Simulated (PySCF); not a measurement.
# One shape, several levels: InCl (SMILES [Cl][In])

Wanted: a comparison of 6 runs (M06-2X/STO-3G, PBE/STO-3G, r2SCAN/STO-3G, wB97X-V/STO-3G, UMP2/STO-3G, UCCSD(T)/STO-3G) of InCl. Input form: a Python script.

The results are computed with PySCF 2.14.0.

14 further runs of the same task are left out: 4 that didn't finish, 10 set aside as unsound or not needed.

**Experimental background.**

These values, all taken from reference works, describe free InCl in the gas phase, not solid indium(I) chloride. In the ¹Σ ground state the bond length is 2.4012 Å [4]. Microwave spectroscopy gives Bₑ = 0.1090580 cm⁻¹ for ¹¹⁵In³⁵Cl in the X ¹Σ⁺ state [3], which corresponds to the same bond length. The harmonic wavenumber ωₑ of that state, from electronic band spectra, is 317.4 cm⁻¹ [3], to be compared with a computed harmonic value. In the excited A ³Π₀⁺ state the bond is shorter and stiffer: band spectra give rₑ = 2.333 Å, Bₑ = 0.1155 cm⁻¹ and ωₑ = 340.3 cm⁻¹ [3].

The dissociation energy D₀ of ¹¹⁵In³⁵Cl is given as 428 kJ/mol [1] and, from thermochemical data with spectroscopic evidence, as 4.44 eV [3], which is the same energy in other units. Another compilation gives 435 kJ/mol for the bond strength [2]. The difference of 7 kJ/mol is smaller than the effect of spin-orbit coupling, which lowers the separated atoms, chiefly indium, more than the molecule. A calculation that omits it overestimates the dissociation energy by roughly 20 kJ/mol (0.2 eV), before any other error.

The first ionisation energy is listed as 9.51 eV, a value that its source marks as less certain [6], while photoelectron spectroscopy gives a vertical value of 9.75 eV [3]. The latter is the one to set beside an energy difference computed at the geometry of the neutral molecule. In the ultraviolet, molecular absorption spectrometry uses a wavelength of 267.2 nm [5].

Microwave spectroscopy gives nuclear quadrupole coupling constants e²Qq of −657 MHz at indium and −13.7 MHz at chlorine [7]. A second compilation lists 657.48 MHz for ¹¹⁵In [8], which matches the microwave result in magnitude but not in sign, and is best read as a magnitude. The chlorine coupling is far weaker than in a free chlorine atom, as expected for a strongly ionic bond.

Sources

[1] a printed reference work, on Group 13 diatomic hydrides and halides
[2] a printed reference work, on melting points, boiling points and bond dissociation energies
[3] a printed reference work, on spectroscopic constants of diatomic indium halides
[4] a printed reference work, on bond properties of heteronuclear diatomic molecules
[5] a printed reference work, on molecular absorption spectrometry of diatomic metal halides
[6] a printed reference work, on gas-phase ionization energies and ion thermochemistry of chlorine compounds
[7] a printed reference work, on nuclear quadrupole coupling in group III compounds
[8] a printed reference work, on nuclear quadrupole resonance data for metal compounds

This is context; the session makes no direct comparison.

## Step 1: The system as given

InCl has 2 atoms, charge 0, and is taken as a singlet. As SMILES, `[Cl][In]`. The Cl1–In2 distance was set to 2.863 Å, away from the relaxed value.

Bond lengths: Cl1–In2 2.863 Å.

## Step 2: A single-point energy at M06-2X/STO-3G (run 1)

geometry.xyz

```xyz
2
ClIn
Cl     0.000000     0.000000    -0.477140
In     0.000000     0.000000     2.385660
```

input.py

```python
from pyscf import gto, dft

mol = gto.M(
    atom='geometry.xyz',
    basis='sto-3g',
    max_memory=1860,
    verbose=3,
)

mf = dft.RKS(mol)
mf.xc = 'm06-2x'
mf.grids.level = 5
mf.conv_tol = 1e-10
mf.kernel()
if not mf.converged:
    mf = mf.newton().run(mf.mo_coeff, mf.mo_occ)

energy = mf.e_tot
print(f'total energy: {energy:.8f} hartree')
```

Started as:

```bash
$ OMP_NUM_THREADS=1 python input.py
```

Log:

```text
converged SCF energy = -6140.24207240075
total energy: -6140.24207240 hartree
```

It took 3.6 s on 1 thread of Arm Neoverse V2, shared host; peak memory 0.24 GiB.

## Step 3: The energy at PBE/STO-3G (run 2)

input.py

```python
from pyscf import gto, dft

mol = gto.Mole()
mol.atom = [
    ('Cl', (0.000000, 0.000000, -0.477140)),
    ('In', (0.000000, 0.000000, 2.385660)),
]
mol.basis = 'sto-3g'
mol.max_memory = 1860
mol.verbose = 4
mol.spin = 0
mol.charge = 0
mol.build()

myscf = dft.RKS(mol, xc='pbe')
myscf.grids.level = 5
myscf.conv_tol = 1e-10
myscf.kernel()
if not myscf.converged:
    myscf = myscf.newton().run(myscf.mo_coeff, myscf.mo_occ)

energy = myscf.e_tot
print('E(%s) = %.9f' % ('PBE', energy))
```

Started as:

```bash
$ OMP_NUM_THREADS=1 python input.py
```

Log:

```text
PySCF version 2.14.0

[INPUT] num. atoms = 2
[INPUT] num. electrons = 66
[INPUT] charge = 0
[INPUT] spin (= nelec alpha-beta = 2S) = 0
[INPUT] symmetry False subgroup None
[INPUT] Mole.unit = angstrom
[INPUT] Symbol           X                Y                Z      unit          X                Y                Z       unit  Magmom
[INPUT]  1 Cl     0.000000000000   0.000000000000  -0.477140000000 AA    0.000000000000   0.000000000000  -0.901663923075 Bohr   0.0
[INPUT]  2 In     0.000000000000   0.000000000000   2.385660000000 AA    0.000000000000   0.000000000000   4.508244026330 Bohr   0.0

nuclear repulsion = 153.976741894774
number of shells = 16
number of NR pGTOs = 108
number of NR cGTOs = 36
basis = sto-3g
ecp = {}

******** <class 'pyscf.dft.rks.RKS'> ********
method = RKS
initial guess = minao
damping factor = 0
level_shift factor = 0
DIIS = <class 'pyscf.scf.diis.CDIIS'>
diis_start_cycle = 1
diis_space = 8
diis_damp = 0
SCF conv_tol = 1e-10
SCF conv_tol_grad = None
SCF max_cycles = 50
direct_scf = True
direct_scf_tol = 1e-13
XC library pyscf.dft.libxc version 7.0.0
    S. Lehtola, C. Steigemann, M. J.T. Oliveira, and M. A.L. Marques.,  SoftwareX 7, 1–5 (2018)
XC functionals = pbe
    J. P. Perdew, K. Burke, and M. Ernzerhof.,  Phys. Rev. Lett. 77, 3865 (1996)
    J. P. Perdew, K. Burke, and M. Ernzerhof.,  Phys. Rev. Lett. 78, 1396 (1997)
    J. P. Perdew, K. Burke, and M. Ernzerhof.,  Phys. Rev. Lett. 77, 3865 (1996)
    J. P. Perdew, K. Burke, and M. Ernzerhof.,  Phys. Rev. Lett. 78, 1396 (1997)
radial grids:
    Treutler-Ahlrichs [JCP 102, 346 (1995); DOI:10.1063/1.469408] (M4) radial grids

becke partition: Becke, JCP 88, 2547 (1988); DOI:10.1063/1.454033
pruning grids: <function nwchem_prune>
grids dens level: 5
symmetrized grids: False
atomic radii adjust function: <function treutler_atomic_radii_adjust>
small_rho_cutoff = 0
Set gradient conv threshold to 1e-05
Initial guess from minao.
tot grids = 90376
init E= -6124.05589026455
  HOMO = -0.538542660013081  LUMO = -0.392346583373329  gap/eV = 3.97820
cycle= 1 E= -6139.20812326089  delta_E= -15.2  |g|= 0.253  |ddm|= 1.38
  HOMO = -0.0452619500673769  LUMO = 0.00607721789812065  gap/eV = 1.39701
cycle= 2 E= -6139.00859366295  delta_E=  0.2  |g|= 0.678  |ddm|= 1.75
  HOMO = -0.0796010127418868  LUMO = 0.0230852016064729  gap/eV = 2.79423
cycle= 3 E= -6139.22799219466  delta_E= -0.219  |g|= 0.0406  |ddm|= 1.51
  HOMO = -0.0915819593460232  LUMO = 0.0132309579917611  gap/eV = 2.85210
cycle= 4 E= -6139.22892851345  delta_E= -0.000936  |g|= 0.0253  |ddm|= 0.224
  HOMO = -0.0962150512864692  LUMO = 0.0153807206713661  gap/eV = 3.03668
cycle= 5 E= -6139.22948120788  delta_E= -0.000553  |g|= 0.000647  |ddm|= 0.0814
  HOMO = -0.0961222954642758  LUMO = 0.0154406096249597  gap/eV = 3.03578
cycle= 6 E= -6139.22948163329  delta_E= -4.25e-07  |g|= 0.000318  |ddm|= 0.00372
  HOMO = -0.0961886714379839  LUMO = 0.0154632016027497  gap/eV = 3.03820
cycle= 7 E= -6139.22948172309  delta_E= -8.98e-08  |g|= 9.58e-06  |ddm|= 0.00105
  HOMO = -0.0961903199757701  LUMO = 0.0154643616589742  gap/eV = 3.03828
cycle= 8 E= -6139.22948172319  delta_E= -9.09e-11  |g|= 1.35e-06  |ddm|= 4.45e-05
  HOMO = -0.096189276242031  LUMO = 0.0154640186171252  gap/eV = 3.03824
Extra cycle  E= -6139.22948172318  delta_E= 1.82e-12  |g|= 3.09e-06  |ddm|= 1.51e-05
converged SCF energy = -6139.22948172318
E(PBE) = -6139.229481723
```

Run time: 2.1 s. Hardware: 1 thread of Arm Neoverse V2, shared host; peak memory 0.24 GiB.

Runs 3 to 5 aren't shown in full; the table further down has their settings and results.

## Step 4: A single-point energy at UCCSD(T)/STO-3G (run 6)

mol.xyz

```xyz
2

Cl     0.000000     0.000000    -0.477140
In     0.000000     0.000000     2.385660
```

calc.py

```python
from pyscf import gto, scf, cc

mol = gto.Mole()
mol.atom = 'mol.xyz'
mol.max_memory = 1860
mol.basis = 'sto-3g'
mol.verbose = 3
mol.build()

mf = scf.UHF(mol)
mf.conv_tol = 1e-10
mf.kernel()
if not mf.converged:
    mf = mf.newton().run(mf.mo_coeff, mf.mo_occ)
for _ in range(3):
    mo, _, stable, _ = mf.stability(return_status=True)
    if stable:
        break
    mf.kernel(mf.make_rdm1(mo, mf.mo_occ))

mycc = cc.CCSD(mf, frozen=23)
mycc.kernel()
e_t = mycc.ccsd_t()
e_tot = mycc.e_tot + e_t
print('E = %.10f Eh' % e_tot)
```

Started as:

```bash
$ OMP_NUM_THREADS=1 python calc.py
```

Log:

```text
converged SCF energy = -6137.47594173194  <S^2> = 2.4016344e-11  2S+1 = 1
<class 'pyscf.scf.uhf.UHF'> wavefunction is stable in the internal stability analysis
E(UCCSD) = -6137.516090650019  E_corr = -0.04014891808015947
UCCSD(T) correction = -0.000744491230154014
E = -6137.5168351412 Eh
```

It took 0.89 s on 1 thread of Arm Neoverse V2, shared host; peak memory 0.12 GiB.

## Step 5: The series

| run | level | nlc grid | integration grid | energy (Eh) | dipole moment (D) of the reference | HOMO energy (eV) | LUMO energy (eV) | wall time |
| --- | --- | --- | --- | --- | --- | --- | --- | --- |
| 1 | M06-2X/STO-3G | – | 5 | -6140.242072 | 6.10 | -4.87 | 1.76 | 3.6 s |
| 2 | PBE/STO-3G | – | 5 | -6139.229482 | 5.34 | -2.62 | 0.42 | 2.1 s |
| 3 | r2SCAN/STO-3G | – | 5 | -6140.208894 | 5.55 | -2.89 | 0.54 | 3.3 s |
| 4 | wB97X-V/STO-3G | 1 | 5 | -6139.708236 | 6.21 | -5.81 | 3.35 | 9 s |
| 5 | UMP2/STO-3G | – | – | -6137.501662 | 6.75 | -5.72 | 4.59 | 0.76 s |
| 6 | UCCSD(T)/STO-3G | – | – | -6137.516835 | 6.75 | -5.72 | 4.59 | 0.89 s |

## Step 6: Outcome

| quantity | value |
| --- | --- |
| run 6: total energy | -6137.51684 Eh |
| run 6: dipole moment (Hartree–Fock density) | 6.75 D |
| run 6: HOMO energy (Hartree–Fock orbitals) | -5.72 eV |
| run 6: LUMO energy (Hartree–Fock orbitals) | 4.59 eV |
| run 6: HOMO–LUMO gap (Hartree–Fock orbitals) | 10.31 eV |
| run 6: correlation energy (23 core orbitals frozen) | -40.9 mEh |
| run 6: (T) correction | -0.74 mEh |
| run 6: T1 diagnostic | 0.009 |

What this shows: Over runs 1, 2, 3, 4 the dipole moment (its size) runs from 5.34 D (PBE/STO-3G) to 6.21 D (wB97X-V/STO-3G). Over runs 1, 2, 3, 4 the HOMO–LUMO gap runs from 3.04 eV (PBE/STO-3G) to 9.15 eV (wB97X-V/STO-3G). Totals of different functionals can't be ranked against each other. In runs 1, 2, 3, 4, 5, 6 the basis is minimal, so the values are rough. In runs 1, 2, 3, 4, 5, 6 relativity is left out where basis or elements ask for it. All runs together took 20 s, the longest 9 s.
